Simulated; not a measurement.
# SnPt: relaxation and properties, part 2 of 3

The task, for SnPt: find the equilibrium cell, see whether it has a gap, which orbitals make up the states near it and how charge is shared and compare with the cell as listed.

DFT r2SCAN, scalar-relativistic, plane waves, PAW. The steps go on from the part before.

### 3 Relaxing cell and atoms

Contents of input.yaml:

```yaml
crystal:
  lattice:
    - [4.1014014761, 0.0, 0.0]
    - [-2.0507007381, 3.5519178694, 0.0]
    - [0.0, 0.0, 5.4405]
  atoms:
    - { symbol: Sn, position: [0.3333333333, 0.6666666667, 0.25] }
    - { symbol: Sn, position: [0.6666666667, 0.3333333333, 0.75] }
    - { symbol: Pt, position: [0.0, 0.0, 0.0] }
    - { symbol: Pt, position: [0.0, 0.0, 0.5] }
basis:
  ecutwfc: 500
kpoints:
  mp_grid: { grid: [12, 12, 8] }
hamiltonian:
  xc: r2scan
scf:
  occupations: { method: gaussian, width: 0.1 }
output:
  forces: true
  stress: true
  eigenvalues: true
  write_density: true
  write_potential: true
  elf: true
  volumetric_format: npy
relax:
  adjacent_minimum: "off"
  f_tol: 0.005
  max_steps: 80
  cell: { stress_tol: 0.05 }
```

Started as:

```console
> dft run input.yaml --threads 1 --pin off --max-ram 2560MiB --backend cpu --events-out ev --progress --plain --runs-dir out
```

Output:

```text
Warning: RAYON_NUM_THREADS=1 ignored (pool sized by the plan → 1); use --threads N
Engine: dft, aarch64-unknown-linux-gnu
Pseudopotentials: kind: paw
Pseudopotential: Sn, paw, valence charge 14, recommended cutoff 500 eV (meta_gga), Sn.paw
Pseudopotential: Pt, paw, valence charge 18, recommended cutoff 500 eV (meta_gga), Pt.paw
Functional definition: r2SCAN
  parameter k0 = 0.174
  parameter k1 = 0.065
  parameter a1 = 4.9479
  exchange = r2scan_x(k0 = k0, k1 = k1, a1 = a1)
  correlation = r2scan_c
Crystal: 4 atoms, lattice volume = 79.256 Å³
Basis set: ecut = 500 eV, 2041 PW (Γ), exchange–correlation on 120×120×160 points (64 copies of the dense FFT grid, shifted against one another)
Bands: 39, of which v1, the nominal top of the filled ones, is band 32 counted from 1 (31 counted from 0)
Symmetry: 24 space group operations
Space group: P63/mmc (ITA 194), of the structure as read, at distance tolerance 4.3e-5 Å
k-points: 95 of 1152
Non-local potential: Sn, projectors of the file, l = 0: 2, l = 1: 2, l = 2: 2, l = 3: 2
Non-local potential: Pt, projectors of the file, l = 0: 3, l = 1: 2, l = 2: 2, l = 3: 1
PAW form: soft (Blöchl's): semilocal exchange-correlation on the pseudo side does not see the compensation charge
PAW frozen core: Sn, regenerated for the run's functional (the file was generated under x = pbe(κ = 0.804, μ = 0.2195149727645171), c = pbe(β = 0.06672455060314922))
PAW frozen core: Pt, regenerated for the run's functional (the file was generated under x = pbe(κ = 0.804, μ = 0.2195149727645171), c = pbe(β = 0.06672455060314922))
PAW one-centre angular grid: Sn, 590 points (default); XC on 249 of its mesh's 2787 points in the sphere
PAW one-centre angular grid: Pt, 590 points (default); XC on 160 Gauss nodes
Initial density: superposition of atomic densities (neutral atoms: chi_scale 0, normalization atom), corrected by the library's trained network
Initial wavefunctions: pseudopotential atomic-orbital guess
Functional: x = r2scan, c = r2scan; τ floored in thin density (d = 2e-4 eV/Å³)
SCF iter   1: F=—  HF=-37153.257857 eV  |F-HF|=—  |Δ(HF+E_count)|=         —  Δρ=1.07e-2  dr2=1.12e-1  dr2_τ=4.83e-2  ethr=1.77e-3  ⟨swp⟩=6.5  Hψ=14837  notcnv=0  defer=16
preconditioner: auto → LDOS  [metal: Δε(μ)=0.047 eV  Ē_g=16.599 eV  σ=0.100 eV  W_gap=0.25  n_scr=22 (ndim 8)  ℏωp=28.9 eV  f_vac=0.011  D(μ)=1.36/eV (n_scr^D=2)  β→1.0]
SCF iter   2: F=—  HF=-37153.279083 eV  |F-HF|=—  |Δ(HF+E_count)|=   2.12e-2  Δρ=8.29e-3  dr2=5.94e-2  dr2_τ=1.49e-2  ethr=1.75e-4  ⟨swp⟩=2.3  Hψ=7527  notcnv=0  defer=159
SCF iter   3: F=—  HF=-37153.266131 eV  |F-HF|=—  |Δ(HF+E_count)|=   1.30e-2  Δρ=9.57e-4  dr2=9.80e-4  dr2_τ=1.18e-4  ethr=9.29e-5  ⟨swp⟩=2.1  Hψ=5345  notcnv=0  defer=159
SCF iter   4: F=—  HF=-37153.266079 eV  |F-HF|=—  |Δ(HF+E_count)|=   5.24e-5  Δρ=1.35e-4  dr2=8.71e-6  dr2_τ=6.60e-7  ethr=1.53e-6  ⟨swp⟩=2.0  Hψ=4810  notcnv=0  defer=159
SCF iter   5: F=—  HF=-37153.266083 eV  |F-HF|=—  |Δ(HF+E_count)|=   4.42e-6  Δρ=4.69e-5  dr2=1.67e-6  dr2_τ=8.61e-8  ethr=1.36e-8  ⟨swp⟩=2.0  Hψ=6126  notcnv=0  defer=159
SCF iter   6: F=-37153.266083 eV  HF=-37153.266082 eV  |F-HF|=6.78e-8  |Δ(HF+E_count)|=   6.33e-7  Δρ=8.39e-6  dr2=2.48e-8  dr2_τ=2.10e-9  ethr=1.56e-10  ⟨swp⟩=12.2  Hψ=28367  notcnv=0
SCF 1 converged in 6 iterations: F = -37153.266083 eV  dr2 = 2.48e-8
relax step   1: F+E_penalty+E_count = -37153.26608254 eV  Δ(F+E_penalty+E_count) = +0.000e0 eV  max|allowed force component| = 9.252e-18 eV/Å  Δτ_max = 0.0000 Å  P = +3.635 GPa  Ω = 79.256 Å³  (6 SCF iters, dr2 threshold 1.00e-7 eV, accepted)
Crystal: 4 atoms, lattice volume = 84.496 Å³
Basis set: ecut = 500 eV, 2187 PW (Γ), exchange–correlation on 120×120×160 points (64 copies of the dense FFT grid, shifted against one another)
Initial density: handed on by an earlier stage of this run
Initial wavefunctions: those handed on with the density
iter 1 solved again at ethr=1.04e-4 eV; its pass at ethr=3.10e-3 eV (dr2=6.64e-2 eV) is discarded
SCF iter   1: F=—  HF=-37152.851590 eV  |F-HF|=—  |Δ(HF+E_count)|=         —  Δρ=7.47e-3  dr2=6.89e-2  dr2_τ=2.99e-1  ethr=1.04e-4  ⟨swp⟩=1.3  Hψ=17404  notcnv=0
preconditioner: auto → LDOS  [metal: Δε(μ)=0.022 eV  Ē_g=16.100 eV  σ=0.100 eV  W_gap=0.12  n_scr=22 (ndim 8)  ℏωp=28.0 eV  f_vac=0.020  D(μ)=1.48/eV (n_scr^D=8)  β→1.0]
SCF iter   2: F=—  HF=-37153.246341 eV  |F-HF|=—  |Δ(HF+E_count)|=   3.95e-1  Δρ=9.06e-3  dr2=8.73e-2  dr2_τ=1.55e-2  ethr=1.04e-4  ⟨swp⟩=2.0  Hψ=7250  notcnv=0
SCF iter   3: F=—  HF=-37153.228674 eV  |F-HF|=—  |Δ(HF+E_count)|=   1.77e-2  Δρ=2.43e-3  dr2=5.67e-3  dr2_τ=2.34e-4  ethr=1.04e-4  ⟨swp⟩=2.1  Hψ=5339  notcnv=0
SCF iter   4: F=—  HF=-37153.227667 eV  |F-HF|=—  |Δ(HF+E_count)|=   1.01e-3  Δρ=2.74e-4  dr2=7.60e-5  dr2_τ=6.08e-6  ethr=8.85e-6  ⟨swp⟩=2.0  Hψ=4691  notcnv=0
SCF iter   5: F=—  HF=-37153.227666 eV  |F-HF|=—  |Δ(HF+E_count)|=   6.68e-7  Δρ=3.50e-5  dr2=1.23e-6  dr2_τ=2.19e-7  ethr=1.19e-7  ⟨swp⟩=2.0  Hψ=6387  notcnv=0
SCF iter   6: F=-37153.227666 eV  HF=-37153.227666 eV  |F-HF|=2.93e-8  |Δ(HF+E_count)|=   8.13e-8  Δρ=6.07e-6  dr2=3.38e-8  dr2_τ=9.80e-10  ethr=6.25e-10  ⟨swp⟩=13.5  Hψ=28199  notcnv=0
SCF 2 converged in 6 iterations: F = -37153.227666 eV  dr2 = 3.38e-8
relax step   2: F+E_penalty+E_count = -37153.22766632 eV  Δ(F+E_penalty+E_count) = +3.842e-2 eV  max|allowed force component| = 5.782e-18 eV/Å  Δτ_max = 0.0000 Å  P = -5.329 GPa  Ω = 84.496 Å³  energy of the carried Pulay correction = -1.054e-3 eV  (6 SCF iters, dr2 threshold 4.00e-7 eV, rejected (line search))
Crystal: 4 atoms, lattice volume = 81.320 Å³
Basis set: ecut = 500 eV, 2053 PW (Γ), exchange–correlation on 120×120×160 points (64 copies of the dense FFT grid, shifted against one another)
iter 1 solved again at ethr=2.45e-5 eV; its pass at ethr=3.10e-3 eV (dr2=1.57e-2 eV) is discarded
SCF iter   1: F=—  HF=-37153.174350 eV  |F-HF|=—  |Δ(HF+E_count)|=         —  Δρ=3.70e-3  dr2=1.64e-2  dr2_τ=1.05e-1  ethr=2.45e-5  ⟨swp⟩=1.6  Hψ=17112  notcnv=0
preconditioner: auto → LDOS  [metal: Δε(μ)=0.019 eV  Ē_g=16.416 eV  σ=0.100 eV  W_gap=0.11  n_scr=22 (ndim 8)  ℏωp=28.5 eV  f_vac=0.013  D(μ)=1.41/eV (n_scr^D=8)  β→1.0]
SCF iter   2: F=—  HF=-37153.289594 eV  |F-HF|=—  |Δ(HF+E_count)|=   1.15e-1  Δρ=3.74e-3  dr2=1.50e-2  dr2_τ=2.83e-3  ethr=2.45e-5  ⟨swp⟩=2.0  Hψ=7247  notcnv=0
SCF iter   3: F=—  HF=-37153.286321 eV  |F-HF|=—  |Δ(HF+E_count)|=   3.27e-3  Δρ=3.32e-4  dr2=7.16e-5  dr2_τ=1.17e-5  ethr=2.34e-5  ⟨swp⟩=2.0  Hψ=4871  notcnv=0
SCF iter   4: F=—  HF=-37153.286359 eV  |F-HF|=—  |Δ(HF+E_count)|=   3.82e-5  Δρ=8.69e-5  dr2=6.25e-6  dr2_τ=4.52e-7  ethr=1.12e-7  ⟨swp⟩=2.0  Hψ=6615  notcnv=0
SCF iter   5: F=—  HF=-37153.286359 eV  |F-HF|=—  |Δ(HF+E_count)|=   5.00e-7  Δρ=3.62e-5  dr2=1.15e-6  dr2_τ=6.17e-8  ethr=9.76e-9  ⟨swp⟩=2.0  Hψ=5802  notcnv=0
SCF iter   6: F=—  HF=-37153.286363 eV  |F-HF|=—  |Δ(HF+E_count)|=   3.76e-6  Δρ=1.03e-5  dr2=1.08e-7  dr2_τ=5.58e-9  ethr=1.80e-9  ⟨swp⟩=2.1  Hψ=5646  notcnv=0
SCF iter   7: F=—  HF=-37153.286363 eV  |F-HF|=—  |Δ(HF+E_count)|=   5.06e-9  Δρ=2.31e-6  dr2=5.11e-9  dr2_τ=3.99e-10  ethr=1.69e-10  ⟨swp⟩=2.0  Hψ=4953  notcnv=0
SCF iter   8: F=—  HF=-37153.286363 eV  |F-HF|=—  |Δ(HF+E_count)|=  5.38e-10  Δρ=4.42e-7  dr2=2.05e-10  dr2_τ=8.17e-12  ethr=7.99e-12  ⟨swp⟩=2.0  Hψ=4710  notcnv=0
SCF iter   9: F=-37153.286363 eV  HF=-37153.286363 eV  |F-HF|=2.18e-11  |Δ(HF+E_count)|=  1.46e-11  Δρ=3.21e-8  dr2=5.41e-13  dr2_τ=8.24e-14  ethr=1.00e-12  ⟨swp⟩=7.4  Hψ=16977  notcnv=0
SCF 3 converged in 9 iterations: F = -37153.286363 eV  dr2 = 5.41e-13
relax step   3: F+E_penalty+E_count = -37153.28636258 eV  Δ(F+E_penalty+E_count) = -2.028e-2 eV  max|allowed force component| = 4.221e-17 eV/Å  Δτ_max = 0.0000 Å  P = -0.302 GPa  Ω = 81.320 Å³  energy of the carried Pulay correction = -4.216e-4 eV  (9 SCF iters, accepted)
Crystal: 4 atoms, lattice volume = 81.149 Å³
iter 1 solved again at ethr=1.04e-7 eV; its pass at ethr=3.10e-3 eV (dr2=6.68e-5 eV) is discarded
SCF iter   1: F=—  HF=-37153.286181 eV  |F-HF|=—  |Δ(HF+E_count)|=         —  Δρ=2.27e-4  dr2=6.44e-5  dr2_τ=3.35e-4  ethr=1.04e-7  ⟨swp⟩=2.0  Hψ=16063  notcnv=0
preconditioner: auto → LDOS  [metal: Δε(μ)=0.005 eV  Ē_g=16.409 eV  σ=0.100 eV  W_gap=0.03  n_scr=22 (ndim 8)  ℏωp=28.6 eV  f_vac=0.013  D(μ)=1.39/eV (n_scr^D=8)  β→1.0]
SCF iter   2: F=—  HF=-37153.286576 eV  |F-HF|=—  |Δ(HF+E_count)|=   3.95e-4  Δρ=2.46e-4  dr2=6.37e-5  dr2_τ=1.18e-5  ethr=1.01e-7  ⟨swp⟩=2.0  Hψ=6561  notcnv=0
SCF iter   3: F=—  HF=-37153.286563 eV  |F-HF|=—  |Δ(HF+E_count)|=   1.37e-5  Δρ=2.41e-5  dr2=3.95e-7  dr2_τ=5.04e-8  ethr=9.96e-8  ⟨swp⟩=2.0  Hψ=4722  notcnv=0
SCF iter   4: F=-37153.286563 eV  HF=-37153.286563 eV  |F-HF|=2.58e-8  |Δ(HF+E_count)|=   1.22e-7  Δρ=5.82e-6  dr2=4.00e-8  dr2_τ=2.49e-9  ethr=3.83e-10  ⟨swp⟩=10.3  Hψ=25696  notcnv=0
SCF 4 converged in 4 iterations: F = -37153.286563 eV  dr2 = 4.00e-8
relax step   4: F+E_penalty+E_count = -37153.28656273 eV  Δ(F+E_penalty+E_count) = -2.002e-4 eV  max|allowed force component| = 2.862e-17 eV/Å  Δτ_max = 0.0000 Å  P = -0.003 GPa  Ω = 81.149 Å³  energy of the carried Pulay correction = -3.872e-4 eV  (4 SCF iters, dr2 threshold 2.45e-7 eV, accepted)
Basis set: ecut = 500 eV, 2053 PW (Γ), exchange–correlation on 128×128×160 points (64 copies of the dense FFT grid, shifted against one another)
Initial wavefunctions: pseudopotential atomic-orbital guess (no wavefunctions were taken with the density)
iter 1 solved again at ethr=1.39e-8 eV; its pass at ethr=3.10e-3 eV (dr2=8.93e-6 eV) is discarded
SCF iter   1: F=—  HF=-37153.286860 eV  |F-HF|=—  |Δ(HF+E_count)|=         —  Δρ=1.44e-4  dr2=4.95e-7  dr2_τ=2.05e-6  ethr=1.39e-8  ⟨swp⟩=4.0  Hψ=26518  notcnv=0
preconditioner: auto → LDOS  [metal: Δε(μ)=0.005 eV  Ē_g=16.408 eV  σ=0.100 eV  W_gap=0.03  n_scr=22 (ndim 8)  ℏωp=28.6 eV  f_vac=0.013  D(μ)=1.39/eV (n_scr^D=8)  β→1.0]
SCF iter   2: F=—  HF=-37153.286971 eV  |F-HF|=—  |Δ(HF+E_count)|=   1.10e-4  Δρ=8.94e-6  dr2=5.46e-8  dr2_τ=1.72e-8  ethr=7.74e-10  ⟨swp⟩=2.0  Hψ=6746  notcnv=0
SCF iter   3: F=—  HF=-37153.286971 eV  |F-HF|=—  |Δ(HF+E_count)|=   2.64e-8  Δρ=4.90e-6  dr2=2.21e-8  dr2_τ=5.16e-9  ethr=8.53e-11  ⟨swp⟩=2.0  Hψ=6735  notcnv=0
SCF iter   4: F=—  HF=-37153.286971 eV  |F-HF|=—  |Δ(HF+E_count)|=  1.53e-10  Δρ=1.82e-6  dr2=2.75e-9  dr2_τ=3.72e-11  ethr=3.45e-11  ⟨swp⟩=2.2  Hψ=4343  notcnv=0
SCF iter   5: F=—  HF=-37153.286971 eV  |F-HF|=—  |Δ(HF+E_count)|=  5.97e-10  Δρ=3.85e-7  dr2=1.24e-10  dr2_τ=3.10e-12  ethr=4.29e-12  ⟨swp⟩=2.0  Hψ=4632  notcnv=0
SCF iter   6: F=-37153.286971 eV  HF=-37153.286971 eV  |F-HF|=2.18e-11  |Δ(HF+E_count)|=  1.46e-11  Δρ=4.30e-8  dr2=1.52e-12  dr2_τ=2.00e-13  ethr=1.00e-12  ⟨swp⟩=6.2  Hψ=16034  notcnv=0
SCF 5 converged in 6 iterations: F = -37153.286971 eV  dr2 = 1.52e-12
relax step   5: F+E_penalty+E_count = -37153.28697060 eV  Δ(F+E_penalty+E_count) = -4.079e-4 eV  max|allowed force component| = 3.007e-17 eV/Å  Δτ_max = 0.0000 Å  P = +0.001 GPa  Ω = 81.149 Å³  stress off target by 6.88e-3 GPa  SCF on the basis re-selected at this cell (its energy is not comparable with the rows above)  (6 SCF iters)
basis re-selected at this cell: Δ(F+E_penalty+E_count) = -4.079e-4 eV, ΔP = +0.004 GPa vs the last step (what re-selecting the basis moved, of the pressure what is left beyond the Pulay correction that the steps carried, after the strain that the cell walked since its last selection, with what the two solves' SCF thresholds leave and, on support functions, any second-order correction that the steps lacked; it is no measure of the basis error at this ecutwfc). The dense FFT grid was sized anew with the basis: this SCF ran on 32×32×40 points, the steps before it on 30×30×40, so part of this shift can come from that change (see relax.cell in the input reference). This SCF's stress stands 6.88e-3 GPa from its target on what of the cell is left free (relax.cell.stress_tol is 5.00e-2 GPa) and its largest allowed force component is 3.01e-17 eV/Å (relax.f_tol is 5.00e-3 eV/Å): within both
SCF converged after 6 iterations
Free energy (F): -37153.286971 eV
Harris-Foulkes:  -37153.286971 eV  (|F-HF|=2.18e-11)
Internal energy: -37153.280002 eV  (E = F + TS)
E sigma→0 (E₀):  -37153.283486 eV
Entropy (-TS):   -0.006969 eV (-1.742 meV/atom)
Fermi energy:    15.875426 eV
--- Per-component energies (eV) ---
  E_band       = -610.045080
  E_kinetic    = 1654.350401
  E_local      = -5542.028515  (includes V_loc(G=0)·N_el)
  E_nonlocal   = 338.668304
  E_hartree    = 2552.036102
  E_xc         = -1250.315983
  E_vxc        = -886.771831  (∫ρ·V_xc dr)
  E_paw        = -27285.940110  (= ΣΔE_a)
  E_vpaw       = -1335.509629  (= ΣTr[D̂ρ^β])
  E_aug_tail   = 0.000305  (compensation charges beyond the density's cutoff)
  E_vtau       = 57.173603  (kinetic-family band-sum trace: ∫τ·v_τ [+ j·A + Jᵃ·Aᵃ] dr)
  E_ewald      = -7621.058157
  E_core_change = 1.007651  (= ΣΔE_core)
  E_smearing   = -0.006969  (= −TS)
  E_closure    = 0.000000  (closes the sum)
  Σ components = -37153.286971   (vs F -37153.286971, Δ=0.00e0)
--- Forces (eV/Å), atoms counted from 1 ---
  atom   1  Sn     0.00000000    -0.00000000    -0.00000000
  atom   2  Sn    -0.00000000     0.00000000     0.00000000
  atom   3  Pt     0.00000000    -0.00000000     0.00000000
  atom   4  Pt    -0.00000000    -0.00000000     0.00000000
  max |Σ_I F_I| component: 1.16e-18 eV/Å
--- Stress (GPa, compression-positive) ---
        0.004885      -0.000000       0.000000
       -0.000000       0.004885       0.000000
        0.000000       0.000000      -0.006882
  P = ⅓ Tr σ = 0.0010 GPa (0.010 kbar)
--- Band table (eV; the first three rows and the last of 95) ---
  k-point 0: bands = ["-84.8848", "-84.8691", "-38.7604", "-38.4970", "-38.4970", "-38.4659", "-38.4659", "-38.4451", "-6.4769", "-6.4769", "-6.4204", "-6.4204", "-6.4201", "-6.4041", "-6.4029", "-6.4029", "-6.3810", "-6.3810", "4.1692", "9.3432", "9.4935", "10.0661", "10.3216", "10.3216", "11.5173", "11.5173", "12.4733", "12.4733", "13.8109", "13.8109", "17.1432", "17.6762", "17.6762", "20.0286", "20.9310", "21.3573", "21.3573", "21.9657", "22.9074"]
  k-point 1: bands = ["-84.8842", "-84.8697", "-38.7485", "-38.4958", "-38.4958", "-38.4671", "-38.4671", "-38.4573", "-6.4741", "-6.4741", "-6.4213", "-6.4213", "-6.4194", "-6.4046", "-6.4027", "-6.4027", "-6.3832", "-6.3832", "4.2645", "8.3283", "10.1826", "10.3915", "10.3915", "10.5034", "11.5706", "11.5706", "12.3858", "12.3858", "13.6247", "13.6247", "16.8698", "17.9293", "17.9293", "20.2851", "20.3475", "21.2968", "21.2968", "22.2858", "22.9355"]
  k-point 2: bands = ["-84.8825", "-84.8714", "-38.7149", "-38.4925", "-38.4925", "-38.4920", "-38.4705", "-38.4705", "-6.4663", "-6.4663", "-6.4245", "-6.4245", "-6.4173", "-6.4060", "-6.4022", "-6.4022", "-6.3886", "-6.3886", "4.5469", "7.3135", "10.5178", "10.5962", "10.5962", "11.4030", "11.7275", "11.7275", "12.1343", "12.1343", "13.2000", "13.2000", "16.4039", "18.5514", "18.5514", "19.2826", "20.8826", "21.0925", "21.0925", "22.6743", "23.0185"]
  k-point 94: bands = ["-84.8769", "-84.8769", "-38.6038", "-38.6038", "-38.4835", "-38.4835", "-38.4830", "-38.4830", "-6.4485", "-6.4485", "-6.4352", "-6.4352", "-6.3991", "-6.3991", "-6.3977", "-6.3977", "-6.3785", "-6.3785", "7.6066", "7.6066", "10.5187", "10.5187", "10.6792", "10.6792", "11.6701", "11.6701", "12.3640", "12.3640", "12.4552", "12.4552", "14.3699", "14.3699", "14.7303", "14.7303", "22.4787", "22.4787", "23.6529", "23.6529", "24.2857"]
--- Relaxed structure (4 steps of the walk, 3 accepted, 1 SCFs on fresh bases) ---
  F+E_penalty+E_count = -37153.28697060 eV   max|allowed force component| = 3.007e-17 eV/Å   (the final SCF, on the basis selected at the relaxed cell)
  cell:  # Å, volume = 81.1485 Å³
    - [4.13709318110814, 2.9118930108690325e-11, 1.1373535097583833e-18]
    - [-2.0685465905792877, 3.582827792648465, -5.686767548861249e-19]
    - [1.508696918825711e-18, -8.029413283522171e-34, 5.4746898346932955]
  atoms:
    - { symbol: Sn, position: [0.3333333333333333, 0.6666666666666666, 0.25] }
    - { symbol: Sn, position: [0.6666666666666666, 0.33333333333333326, 0.7499999999999999] }
    - { symbol: Pt, position: [-3.1208789212099724e-35, 7.06018940463186e-38, 0.0] }
    - { symbol: Pt, position: [0.0, 7.06018937812778e-38, 0.5] }
```

Hardware: 1 thread of Arm Neoverse V2, shared host; peak memory 0.73 GiB.

Relaxation path:

```
step  energy from step 1 (eV/cell)  largest force component (eV/Å)  pressure (GPa)  volume (Å³)
   1                        0.0000                          0.0000            3.63        79.26
   2                        0.0384                          0.0000           -5.33        84.50
   3                       -0.0203                          0.0000           -0.30        81.32
   4                       -0.0205                          0.0000            0.00        81.15
   5                       -0.0209                          0.0000            0.00        81.15
```

Step 1 is the start. Step 5 repeats the geometry before it on a plane-wave basis chosen anew for that cell, so its energy need not be comparable with the rows above. Step 2 was tried and not accepted.

|  | before | after | change |
| --- | --- | --- | --- |
| a (Å) | 4.101 | 4.137 | +0.9 % |
| b (Å) | 4.101 | 4.137 | +0.9 % |
| c (Å) | 5.441 | 5.475 | +0.6 % |
| volume (Å³/atom) | 19.81 | 20.29 | +2.4 % |
| shortest distance (Å) | 2.720 | 2.737 | +0.6 % |
| space group (0.01 Å) | P6_3/mmc | P6_3/mmc | same |

Forces and stress were held to the start's 24 operations: a distortion of lower symmetry was not tested.

Density in a lattice plane of the grid's cell (edges 4.14 and 5.47 Å, at 0.000 of the third edge), which holds Pt.

Values in e/Å³, 12 rows by 10 columns:
```
 7.60  4.94  1.15  0.32  0.17  0.15  0.17  0.32  1.15  4.94
 1.34  0.89  0.40  0.23  0.19  0.19  0.19  0.23  0.40  0.89
 0.41  0.35  0.26  0.21  0.21  0.23  0.21  0.21  0.26  0.35
 1.34  0.89  0.40  0.23  0.19  0.19  0.19  0.23  0.40  0.89
 7.60  4.94  1.15  0.32  0.17  0.15  0.17  0.32  1.15  4.94
11.93  8.44  2.05  0.38  0.16  0.13  0.16  0.38  2.05  8.44
 7.60  4.94  1.15  0.32  0.17  0.15  0.17  0.32  1.15  4.94
 1.34  0.89  0.40  0.23  0.19  0.19  0.19  0.23  0.40  0.89
 0.41  0.35  0.26  0.21  0.21  0.23  0.21  0.21  0.26  0.35
 1.34  0.89  0.40  0.23  0.19  0.19  0.19  0.23  0.40  0.89
 7.60  4.94  1.15  0.32  0.17  0.15  0.17  0.32  1.15  4.94
11.93  8.44  2.05  0.38  0.16  0.13  0.16  0.38  2.05  8.44
```
Columns run along the first of these edges and rows up along the second, over one cell in 10 and 12 even steps from the bottom left corner. Atoms in the plane (fractional): Pt at (1.00, 1.00), Pt at (0.00, 0.50).

ELF in the same plane.

Ten even steps from '0' (0.23) to '9' (0.68):
```
998631210001213689
886422211011222468
332112211011221123
100122210001222100
222222210001222222
100122210001222100
332112211011221123
886422211011222468
998631210001213689
999731110001113799
998631210001213689
886422211011222468
332112211011221123
100122210001222100
222222210001222222
100122210001222100
332112211011221123
886422211011222468
998631210001213689
999731110001113799
```
Columns run along the first of these edges and rows up along the second, over one cell in 18 and 20 even steps from the bottom left corner. Atoms in the plane (fractional): Pt at (1.00, 1.00), Pt at (0.00, 0.50).

Both are smooth fields of the valence electrons: close to the nuclei they are not physical.

(Part 2 of 3 ends here.)
